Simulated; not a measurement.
# A point defect in SiC: B on a Si site, part 3 of 4

A defect calculation: B on a Si site in SiC, supercell of 32 sites, in the charges 0, -1.

DFT PBE, scalar-relativistic, plane waves, PAW. The steps go on from the part before.

## (8) Relaxing the defect, charge 0

The input, input.yaml:

```yaml
crystal:
  lattice:
    - [6.1882403618, -5.8e-09, 0.0]
    - [-3.0941201759, 5.3591733609, 0.0]
    - [0.0, 0.0, 10.129339199]
  atoms:
    - { symbol: B, position: [0.3371571481, 0.1530619327, 0.9457954846], spin: 0.2 }
    - { symbol: Si, position: [0.3333333333, 0.6666666667, 0.9378441878] }
    - { symbol: Si, position: [0.8333333333, 0.1666666667, 0.9378441878] }
    - { symbol: Si, position: [0.8333333333, 0.6666666667, 0.9378441878] }
    - { symbol: Si, position: [0.1666666667, 0.3333333333, 0.4378441878] }
    - { symbol: Si, position: [0.1666666667, 0.8333333333, 0.4378441878] }
    - { symbol: Si, position: [0.6666666667, 0.3333333333, 0.4378441878] }
    - { symbol: Si, position: [0.6666666667, 0.8333333333, 0.4378441878] }
    - { symbol: Si, position: [0.5, 0.0, 0.6878995565] }
    - { symbol: Si, position: [0.5, 0.5, 0.6878995565] }
    - { symbol: Si, position: [0.0, 0.0, 0.6878995565] }
    - { symbol: Si, position: [0.0, 0.5, 0.6878995565] }
    - { symbol: Si, position: [0.5, 0.5, 0.1878995565] }
    - { symbol: Si, position: [0.5, 0.0, 0.1878995565] }
    - { symbol: Si, position: [0.0, 0.5, 0.1878995565] }
    - { symbol: Si, position: [0.0, 0.0, 0.1878995565] }
    - { symbol: C, position: [0.3578314074, 0.1599735869, 0.7526059916], spin: 0.2 }
    - { symbol: C, position: [0.3333333333, 0.6666666667, 0.7498074458] }
    - { symbol: C, position: [0.8333333333, 0.1666666667, 0.7498074458] }
    - { symbol: C, position: [0.8333333333, 0.6666666667, 0.7498074458] }
    - { symbol: C, position: [0.1666666667, 0.3333333333, 0.2498074458] }
    - { symbol: C, position: [0.1666666667, 0.8333333333, 0.2498074458] }
    - { symbol: C, position: [0.6666666667, 0.3333333333, 0.2498074458] }
    - { symbol: C, position: [0.6666666667, 0.8333333333, 0.2498074458] }
    - { symbol: C, position: [0.0, 0.5, 0.5004478099] }
    - { symbol: C, position: [0.0, 0.0, 0.5004478099] }
    - { symbol: C, position: [0.5, 0.5, 0.5004478099] }
    - { symbol: C, position: [0.5, 0.0, 0.5004478099] }
    - { symbol: C, position: [0.4993766913, -0.0013460397, -0.0043322564], spin: 0.2 }
    - { symbol: C, position: [0.5007714414, 0.4923709218, 0.001883873], spin: 0.2 }
    - { symbol: C, position: [-0.0122740069, 0.0084320038, -0.0086429391], spin: 0.2 }
    - { symbol: C, position: [0.0, 0.5, 0.0004478099] }
  host:
    lattice:
      - [3.0941201809, -2.9e-09, 0.0]
      - [-1.5470600879, 2.6795866805, 0.0]
      - [0.0, 0.0, 10.129339199]
    atoms:
      - { symbol: Si, position: [0.6666666667, 0.3333333333, 0.9378441878] }
      - { symbol: Si, position: [0.3333333333, 0.6666666667, 0.4378441878] }
      - { symbol: Si, position: [0.0, 0.0, 0.6878995565] }
      - { symbol: Si, position: [0.0, 0.0, 0.1878995565] }
      - { symbol: C, position: [0.6666666667, 0.3333333333, 0.7498074458] }
      - { symbol: C, position: [0.3333333333, 0.6666666667, 0.2498074458] }
      - { symbol: C, position: [0.0, 0.0, 0.5004478099] }
      - { symbol: C, position: [0.0, 0.0, 0.0004478099] }
basis:
  ecutwfc: 420
  xc_grid: 2
kpoints:
  mp_grid: { grid: [1, 1, 1], shift: [0.0, 0.0, 0.0] }
hamiltonian:
  xc: pbe
scf:
  occupations: { method: gaussian, width: 0.01 }
output:
  forces: true
  stress: false
  eigenvalues: true
  populations: true
  charged_corrections:
    defect_position: [0.33333333, 0.16666667, 0.93784419]
    epsilon: [[10.3445, 0.0, 0.0], [0.0, 10.3445, 0.0], [0.0, 0.0, 11.0257]]
magnetization:
  spin_polarized: true
relax:
  adjacent_minimum: "off"
  f_tol: 0.025
  max_steps: 45
```

Started as:

```bash
$ dft run input.yaml --threads 4 --pin off --max-ram 8192MiB --backend cpu --events-out ev --progress --plain --runs-dir out
```

The log of the run, cut to the lines that bear on the results:

```text
Warning: RAYON_NUM_THREADS=4 ignored (pool sized by the plan → 4); use --threads N
[...]
Pseudopotentials: kind: paw
Pseudopotential: B, paw, valence charge 3, recommended cutoff 420 eV (normal), B.paw
Pseudopotential: Si, paw, valence charge 4, recommended cutoff 420 eV (normal), Si.paw
Pseudopotential: C, paw, valence charge 4, recommended cutoff 420 eV (normal), C.paw
Functional definition: PBE
[...]
Crystal: 32 atoms, lattice volume = 335.928 Å³
[...]
relax step   3: F+E_penalty+E_count = -13692.55763771 eV  Δ(F+E_penalty+E_count) = -3.868e-1 eV  max|allowed force component| = 5.122e-1 eV/Å  Δτ_max = 0.1359 Å  (7 SCF iters, dr2 threshold 1.00e-4 eV, accepted)
[...]
relax step   4: F+E_penalty+E_count = -13692.73842645 eV  Δ(F+E_penalty+E_count) = -1.808e-1 eV  max|allowed force component| = 1.370e0 eV/Å  Δτ_max = 0.1900 Å  (7 SCF iters, dr2 threshold 2.72e-5 eV, accepted)
```

## (9) More of the same log: B on a Si site (b), charge +0, atoms relaxed at the host's cell

Output, continued:

```text
[... 10 lines left out ...]
relax step   5: F+E_penalty+E_count = -13692.86573886 eV  Δ(F+E_penalty+E_count) = -1.273e-1 eV  max|allowed force component| = 1.283e0 eV/Å  Δτ_max = 0.1610 Å  (6 SCF iters, dr2 threshold 1.00e-4 eV, accepted)
[... 1 line left out ...]
relax step   6: F+E_penalty+E_count = -13693.11278409 eV  Δ(F+E_penalty+E_count) = -2.470e-1 eV  max|allowed force component| = 3.494e-1 eV/Å  Δτ_max = 0.1025 Å  (6 SCF iters, dr2 threshold 1.00e-4 eV, accepted)
[... 1 line left out ...]
relax step   7: F+E_penalty+E_count = -13693.12663062 eV  Δ(F+E_penalty+E_count) = -1.385e-2 eV  max|allowed force component| = 9.726e-2 eV/Å  Δτ_max = 0.0256 Å  (6 SCF iters, dr2 threshold 9.06e-6 eV, accepted)
[... 1 line left out ...]
relax step   8: F+E_penalty+E_count = -13693.12875530 eV  Δ(F+E_penalty+E_count) = -2.125e-3 eV  max|allowed force component| = 2.365e-2 eV/Å  Δτ_max = 0.0140 Å  (6 SCF iters, dr2 threshold 7.02e-7 eV, accepted)
[... 8 lines left out ...]
relax step   9: F+E_penalty+E_count = -13693.12875531 eV  Δ(F+E_penalty+E_count) = -8.316e-9 eV  max|allowed force component| = 2.366e-2 eV/Å  Δτ_max = 0.0000 Å  (3 SCF iters, accepted)
SCF converged after 3 iterations
Magnetization: 1.0000 μB (64.0000 up, 63.0000 down)
Absolute magnetization: 1.1171 μB (∫|ρ↑−ρ↓|, with the PAW one-centre terms)
Spin contamination: 0.0039 ħ² per cell (⟨S²⟩ above its minimum at these occupations)
Per-site moments (μB) at R_I (Å): [(0.016465740991871616, 0.6674246443969399), (-0.0007075395648526065, 0.7723330308961133), (0.0022690150757182594, 0.7557331157546852), (0.002271195629123767, 0.7557795438875131), (0.00040090269219912844, 0.7794722129365053), (0.00039875282550163167, 0.7793403892703015), (-8.937127271801195e-5, 0.7774201477261554), (0.00416502341939168, 0.7776728151026506), (0.00017039604778296044, 0.7768023372700207), (0.0001706584932968395, 0.7769241771320361), (4.427778741037971e-5, 0.7726980870777166), (-7.865911709695089e-5, 0.7695885139507807), (-0.00022653839252970043, 0.7776126596270352), (-0.0002254683578135506, 0.7776033948453351), (0.0003306169677917472, 0.7769201357330042), (-0.0004077182255837108, 0.7603027235818103), (3.171176938828137e-5, 0.6769494731899115), (3.383233667864319e-5, 0.7695885139507807), (0.005742819863005351, 0.7726980870777166), (0.005766079683999725, 0.7727624288729137), (0.00330015038468421, 0.7761061535028756), (0.003266700062427453, 0.7761369485594078), (0.0007129083922445942, 0.7769201357330042), (0.03606827636142343, 0.7793925667548617), (0.00032621062602387993, 0.7774201477261554), (-0.00021049677225151538, 0.7793403892703015), (0.002836998020544964, 0.7777379799909065), (0.0028204652692018464, 0.7776728151026506), (0.03574823491087976, 0.6674246443969399), (0.035850527493598905, 0.6675335508792415), (0.3800007660854468, 0.7557331157546852), (0.008921155081751736, 0.7723330308961133)]
Free energy (F): -13693.128755 eV
Harris-Foulkes:  -13693.128755 eV  (|F-HF|=7.51e-10)
Internal energy: -13693.128755 eV  (E = F + TS)
E sigma→0 (E₀):  -13693.128755 eV
Fermi energy:    10.069556 eV
--- Per-component energies (eV) ---
  E_band       = 443.092760
  E_kinetic    = 2205.922362
  E_local      = -1794.248164  (includes V_loc(G=0)·N_el)
  E_nonlocal   = 799.028290
  E_hartree    = 557.019603
  E_xc         = -1654.870304
  E_vxc        = -1728.388090  (∫ρ·V_xc dr)
  E_paw        = -9363.450333  (= ΣΔE_a)
  E_vpaw       = -153.260982  (= ΣTr[D̂ρ^β])
  E_aug_tail   = 0.000201  (compensation charges beyond the density's cutoff)
  E_ewald      = -4442.530409
  E_smearing   = -0.000000  (= −TS)
  E_closure    = -0.000000  (closes the sum)
  Σ components = -13693.128755   (vs F -13693.128755, Δ=0.00e0)
--- Forces (eV/Å), atoms counted from 1 ---
  atom   1  B      0.01865079     0.00918168    -0.00004094
  atom   2  Si     0.01209297     0.01038823    -0.00155018
  atom   3  Si     0.00659181    -0.01412873    -0.00796651
  atom   4  Si    -0.02366437     0.00692965    -0.01224089
  atom   5  Si     0.00960427    -0.00551330     0.01264954
  atom   6  Si    -0.00037901     0.00674481     0.01065373
  atom   7  Si     0.00026052    -0.00153931     0.00012268
  atom   8  Si     0.00868471     0.00167959     0.00496100
  atom   9  Si    -0.00411151    -0.00768615     0.00926815
  atom  10  Si    -0.00277867    -0.00066251    -0.00746258
  atom  11  Si    -0.00345641    -0.00968451    -0.01924190
  atom  12  Si    -0.00064120     0.00520705    -0.00318303
  atom  13  Si     0.01048418     0.00263961     0.00686968
  atom  14  Si     0.00188724     0.01111373     0.01067572
  atom  15  Si    -0.00699507    -0.00401079     0.00828293
  atom  16  Si    -0.01406271    -0.00286582     0.01877432
  atom  17  C     -0.00290640     0.01208164    -0.00232275
  atom  18  C     -0.00041740    -0.01088890     0.00429336
  atom  19  C      0.00373618     0.00661840     0.00969982
  atom  20  C      0.00194738     0.00038853     0.00585865
  atom  21  C     -0.00544625     0.00712093    -0.01233820
  atom  22  C      0.00077523    -0.00533424    -0.01205801
  atom  23  C     -0.00028067     0.00019421     0.00034752
  atom  24  C     -0.01709715    -0.01060763    -0.01317100
  atom  25  C      0.00294382    -0.00001070    -0.01197930
  atom  26  C     -0.01461326    -0.00045087    -0.00485590
  atom  27  C     -0.00967611     0.00671509    -0.00159415
  atom  28  C     -0.00084480    -0.00210036    -0.00908828
  atom  29  C      0.01652767    -0.02048229    -0.00590867
  atom  30  C     -0.00524853     0.00823081     0.00587057
  atom  31  C      0.01896209     0.00237111     0.01111555
  atom  32  C     -0.00054068    -0.00164598     0.00556198
  max |Σ_I F_I| component: 1.14e-5 eV/Å
--- Band table (eV) ---
  k-point 0 ↑: bands = ["-6.1140", "-4.9714", "-4.9016", "-2.7621", "-2.7373", "-2.7231", "-2.6197", "-2.2519", "-2.2476", "-2.2214", "-1.9852", "-1.8599", "-1.7323", "-1.2548", "-1.2206", "-1.1223", "0.5504", "0.6890", "0.7351", "0.8172", "0.9345", "1.1038", "1.5171", "2.1359", "2.1434", "2.2528", "2.5348", "2.6886", "3.2678", "4.3492", "4.4180", "4.4321", "4.9075", "4.9722", "5.1902", "5.2003", "5.3044", "5.8563", "6.0920", "6.1263", "6.5974", "6.8150", "6.8244", "6.9484", "7.0043", "7.1038", "7.1497", "7.1634", "7.2103", "7.5450", "7.6125", "7.8304", "8.0208", "8.0422", "8.2186", "8.2810", "8.2880", "8.4284", "8.6039", "8.7402", "8.9842", "9.2663", "9.3124", "9.5267", "11.0188", "11.3753", "11.4187", "11.4787", "11.9456", "12.0623", "13.0646", "13.3191", "13.4146", "13.5696", "13.9071", "13.9563", "14.0446", "14.2331", "14.4096", "14.4759", "14.6330", "14.8643", "14.9990", "15.1340", "15.2518", "15.3520", "15.7156", "15.8917", "16.0303", "16.0751", "16.1090", "16.3293", "16.4585", "16.5018", "16.5722", "16.6885"]
[... 1 line left out ...]
--- Relaxed structure (9 steps of the walk, 9 accepted, 0 SCFs on fresh bases) ---
  F+E_penalty+E_count = -13693.12875531 eV   max|allowed force component| = 2.366e-2 eV/Å
  atoms:
    - { symbol: B, position: [0.41066131334300704, 0.20455679178119793, 0.9214201972968056] }
    - { symbol: Si, position: [0.3362415791730481, 0.6673071376292754, 0.932233738355562] }
    - { symbol: Si, position: [0.8295093700518378, 0.17051533615076786, 0.9376920720409145] }
    - { symbol: Si, position: [0.8298060894533518, 0.6575168288609439, 0.9377225291908587] }
    - { symbol: Si, position: [0.16929532415806703, 0.3327341756149772, 0.43940495856233897] }
    - { symbol: Si, position: [0.16930002446575124, 0.8346358492120362, 0.43940217449634245] }
    - { symbol: Si, position: [0.6689038937644217, 0.3335116921757098, 0.43785961542222557] }
    - { symbol: Si, position: [0.6649770659717886, 0.8315192549740466, 0.4419757010585831] }
    - { symbol: Si, position: [0.5072577634177124, 0.0028055179315190294, 0.6902684232324188] }
    - { symbol: Si, position: [0.5072446653528836, 0.502672269132745, 0.6903982332919392] }
    - { symbol: Si, position: [0.015444101417624107, 0.006833945325785382, 0.6948885040806542] }
    - { symbol: Si, position: [0.004614714814600351, 0.5013789060145221, 0.6869554321260092] }
    - { symbol: Si, position: [0.4937290538298065, 0.4894656021523097, 0.18476979340204566] }
    - { symbol: Si, position: [0.4937512071245641, 0.0023869556750122354, 0.1847814811884005] }
    - { symbol: Si, position: [0.003045447369649623, 0.5005500156051614, 0.1889583863407974] }
    - { symbol: Si, position: [-0.014706333097777236, -0.00833591498598347, 0.19428567555492737] }
    - { symbol: C, position: [0.3550364180761082, 0.17656250847748303, 0.7621021120332745] }
    - { symbol: C, position: [0.335237297331682, 0.6668021140466007, 0.7446235712025557] }
    - { symbol: C, position: [0.8434080281644432, 0.16866611003235485, 0.7495410156065772] }
    - { symbol: C, position: [0.8435084827527599, 0.6729666583829225, 0.7495981688471972] }
    - { symbol: C, position: [0.16349900520323557, 0.3269500499835187, 0.24898265247878007] }
    - { symbol: C, position: [0.16349700423983748, 0.8345625776336422, 0.2489761086634548] }
    - { symbol: C, position: [0.669201053329411, 0.333664459889232, 0.2470601491010589] }
    - { symbol: C, position: [0.6494386578567414, 0.8237715340632139, 0.25102455626724746] }
    - { symbol: C, position: [0.0016429980032957314, 0.49987142241027416, 0.4980806013809801] }
    - { symbol: C, position: [0.0041526011125461735, 0.001078702421163692, 0.5027367654996664] }
    - { symbol: C, position: [0.5023246524395534, 0.49821065502319284, 0.5014964933359729] }
    - { symbol: C, position: [0.5023166281664648, 0.0021503781493663805, 0.5014748421281954] }
    - { symbol: C, position: [0.48445166244297344, 0.014573815258214043, -0.00944638593238663] }
    - { symbol: C, position: [0.48464539980663146, 0.4685138846181099, -0.009550653785632395] }
    - { symbol: C, position: [-0.08662129101773347, -0.0440641203549482, 0.016345824014626458] }
    - { symbol: C, position: [0.011382136181712188, 0.5048239588156337, 0.00024435391761053394] }
--- Löwdin populations: 32 sites ---
  site symbol       q [e]    m [muB]
     0      B      2.8461     0.0151
     1     Si      2.8821     0.0009
     2     Si      2.8608    -0.0137
     3     Si      2.8606    -0.0137
     4     Si      2.8630     0.0008
     5     Si      2.8629     0.0008
     6     Si      2.8627    -0.0004
     7     Si      2.8721     0.0089
     8     Si      2.8443     0.0005
     9     Si      2.8446     0.0005
    10     Si      2.8450     0.0022
    11     Si      2.8382     0.0007
    12     Si      2.8596    -0.0016
    13     Si      2.8595    -0.0016
    14     Si      2.8334     0.0013
    15     Si      2.8153    -0.0184
    16      C      4.8929    -0.0004
    17      C      5.0689     0.0006
    18      C      5.0619     0.0100
    19      C      5.0618     0.0101
    20      C      5.0583     0.0057
    21      C      5.0583     0.0056
    22      C      5.0638     0.0019
    23      C      5.0336     0.0517
    24      C      5.0537     0.0007
    25      C      5.0427    -0.0007
    26      C      5.0501     0.0049
    27      C      5.0503     0.0049
    28      C      4.7965     0.0602
    29      C      4.7967     0.0603
    30      C      4.8352     0.7492
    31      C      5.0385     0.0190
  spilling = 0.010918 (of n_electrons = 127.000000)
```

Run time: 1.9 min. Hardware: 4 threads of AMD EPYC (Zen 3), shared host; peak memory 0.59 GiB.

The steps of the relaxation:

| step | energy from step 1 (eV/cell) | largest force component (eV/Å) |
| --- | --- | --- |
| 1 | 0.0000 | 3.4700 |
| 2 | -0.6611 | 1.5897 |
| 3 | -1.0479 | 0.5122 |
| 4 | -1.2287 | 1.3696 |
| 5 | -1.3560 | 1.2829 |
| 6 | -1.6031 | 0.3494 |
| 7 | -1.6169 | 0.0973 |
| 8 | -1.6190 | 0.0237 |
| 9 | -1.6190 | 0.0237 |

Step 1 is the start. Step 9 solves the same geometry again.


The cell's moment is 1.00 μB; within the atoms' spheres the largest parts sit on C31 (0.38).

## (10) Relaxing the defect, charge -1

The start is the relaxed geometry of the nearest charge, nudged a little.

The input, input.yaml:

```yaml
crystal:
  lattice:
    - [6.1882403618, -5.8e-09, 0.0]
    - [-3.0941201759, 5.3591733609, 0.0]
    - [0.0, 0.0, 10.129339199]
  atoms:
    - { symbol: B, position: [0.4118084578, 0.2004753716, 0.9238055863] }
    - { symbol: Si, position: [0.3362415792, 0.6673071376, 0.9322337384] }
    - { symbol: Si, position: [0.8295093701, 0.1705153362, 0.937692072] }
    - { symbol: Si, position: [0.8298060895, 0.6575168289, 0.9377225292] }
    - { symbol: Si, position: [0.1692953242, 0.3327341756, 0.4394049586] }
    - { symbol: Si, position: [0.1693000245, 0.8346358492, 0.4394021745] }
    - { symbol: Si, position: [0.6689038938, 0.3335116922, 0.4378596154] }
    - { symbol: Si, position: [0.664977066, 0.831519255, 0.4419757011] }
    - { symbol: Si, position: [0.5072577634, 0.0028055179, 0.6902684232] }
    - { symbol: Si, position: [0.5072446654, 0.5026722691, 0.6903982333] }
    - { symbol: Si, position: [0.0154441014, 0.0068339453, 0.6948885041] }
    - { symbol: Si, position: [0.0046147148, 0.501378906, 0.6869554321] }
    - { symbol: Si, position: [0.4937290538, 0.4894656022, 0.1847697934] }
    - { symbol: Si, position: [0.4937512071, 0.0023869557, 0.1847814812] }
    - { symbol: Si, position: [0.0030454474, 0.5005500156, 0.1889583863] }
    - { symbol: Si, position: [-0.0147063331, -0.008335915, 0.1942856756] }
    - { symbol: C, position: [0.3623858403, 0.1745545845, 0.7629416758] }
    - { symbol: C, position: [0.3352372973, 0.666802114, 0.7446235712] }
    - { symbol: C, position: [0.8434080282, 0.16866611, 0.7495410156] }
    - { symbol: C, position: [0.8435084828, 0.6729666584, 0.7495981688] }
    - { symbol: C, position: [0.1634990052, 0.32695005, 0.2489826525] }
    - { symbol: C, position: [0.1634970042, 0.8345625776, 0.2489761087] }
    - { symbol: C, position: [0.6692010533, 0.3336644599, 0.2470601491] }
    - { symbol: C, position: [0.6494386579, 0.8237715341, 0.2510245563] }
    - { symbol: C, position: [0.001642998, 0.4998714224, 0.4980806014] }
    - { symbol: C, position: [0.0041526011, 0.0010787024, 0.5027367655] }
    - { symbol: C, position: [0.5023246524, 0.498210655, 0.5014964933] }
    - { symbol: C, position: [0.5023166282, 0.0021503781, 0.5014748421] }
    - { symbol: C, position: [0.4842646698, 0.0141700033, -0.0108804058] }
    - { symbol: C, position: [0.4848768322, 0.4662251612, -0.0091198349] }
    - { symbol: C, position: [-0.0903034931, -0.0415345192, 0.0136185993] }
    - { symbol: C, position: [0.0113821362, 0.5048239588, 0.0002443539] }
  host:
    lattice:
      - [3.0941201809, -2.9e-09, 0.0]
      - [-1.5470600879, 2.6795866805, 0.0]
      - [0.0, 0.0, 10.129339199]
    atoms:
      - { symbol: Si, position: [0.6666666667, 0.3333333333, 0.9378441878] }
      - { symbol: Si, position: [0.3333333333, 0.6666666667, 0.4378441878] }
      - { symbol: Si, position: [0.0, 0.0, 0.6878995565] }
      - { symbol: Si, position: [0.0, 0.0, 0.1878995565] }
      - { symbol: C, position: [0.6666666667, 0.3333333333, 0.7498074458] }
      - { symbol: C, position: [0.3333333333, 0.6666666667, 0.2498074458] }
      - { symbol: C, position: [0.0, 0.0, 0.5004478099] }
      - { symbol: C, position: [0.0, 0.0, 0.0004478099] }
total_charge: -1
basis:
  ecutwfc: 420
  xc_grid: 2
kpoints:
  mp_grid: { grid: [1, 1, 1], shift: [0.0, 0.0, 0.0] }
hamiltonian:
  xc: pbe
scf:
  occupations: { method: gaussian, width: 0.01 }
output:
  forces: true
  stress: false
  eigenvalues: true
  charged_corrections:
    defect_position: [0.33333333, 0.16666667, 0.93784419]
    epsilon: [[10.3445, 0.0, 0.0], [0.0, 10.3445, 0.0], [0.0, 0.0, 11.0257]]
relax:
  adjacent_minimum: "off"
  f_tol: 0.025
  max_steps: 45
```

Started as:

```bash
$ dft run input.yaml --threads 4 --pin off --max-ram 8192MiB --backend cpu --events-out ev --progress --plain --runs-dir out
```

The log of the run, cut to the lines that bear on the results:

```text
Warning: RAYON_NUM_THREADS=4 ignored (pool sized by the plan → 4); use --threads N
[...]
Pseudopotentials: kind: paw
Pseudopotential: B, paw, valence charge 3, recommended cutoff 420 eV (normal), B.paw
Pseudopotential: Si, paw, valence charge 4, recommended cutoff 420 eV (normal), Si.paw
Pseudopotential: C, paw, valence charge 4, recommended cutoff 420 eV (normal), C.paw
Functional definition: PBE
[...]
Crystal: 32 atoms, lattice volume = 335.928 Å³
[...]
relax step   3: F+E_penalty+E_count = -13682.64791049 eV  Δ(F+E_penalty+E_count) = -5.696e-2 eV  max|allowed force component| = 1.327e-1 eV/Å  Δτ_max = 0.0389 Å  (5 SCF iters, dr2 threshold 3.82e-5 eV, accepted)
[...]
relax step   4: F+E_penalty+E_count = -13682.65101314 eV  Δ(F+E_penalty+E_count) = -3.103e-3 eV  max|allowed force component| = 7.359e-2 eV/Å  Δτ_max = 0.0121 Å  (5 SCF iters, dr2 threshold 1.10e-6 eV, accepted)
SCF iter   1: F=—  HF=-13682.652817 eV  |F-HF|=—  |Δ(HF+E_count)|=         —  Δρ=8.27e-4  dr2=2.53e-3  ethr=2.37e-5  ⟨swp⟩=3.0  Hψ=167  notcnv=0  defer=26
```

(Part 3 of 4 ends here.)
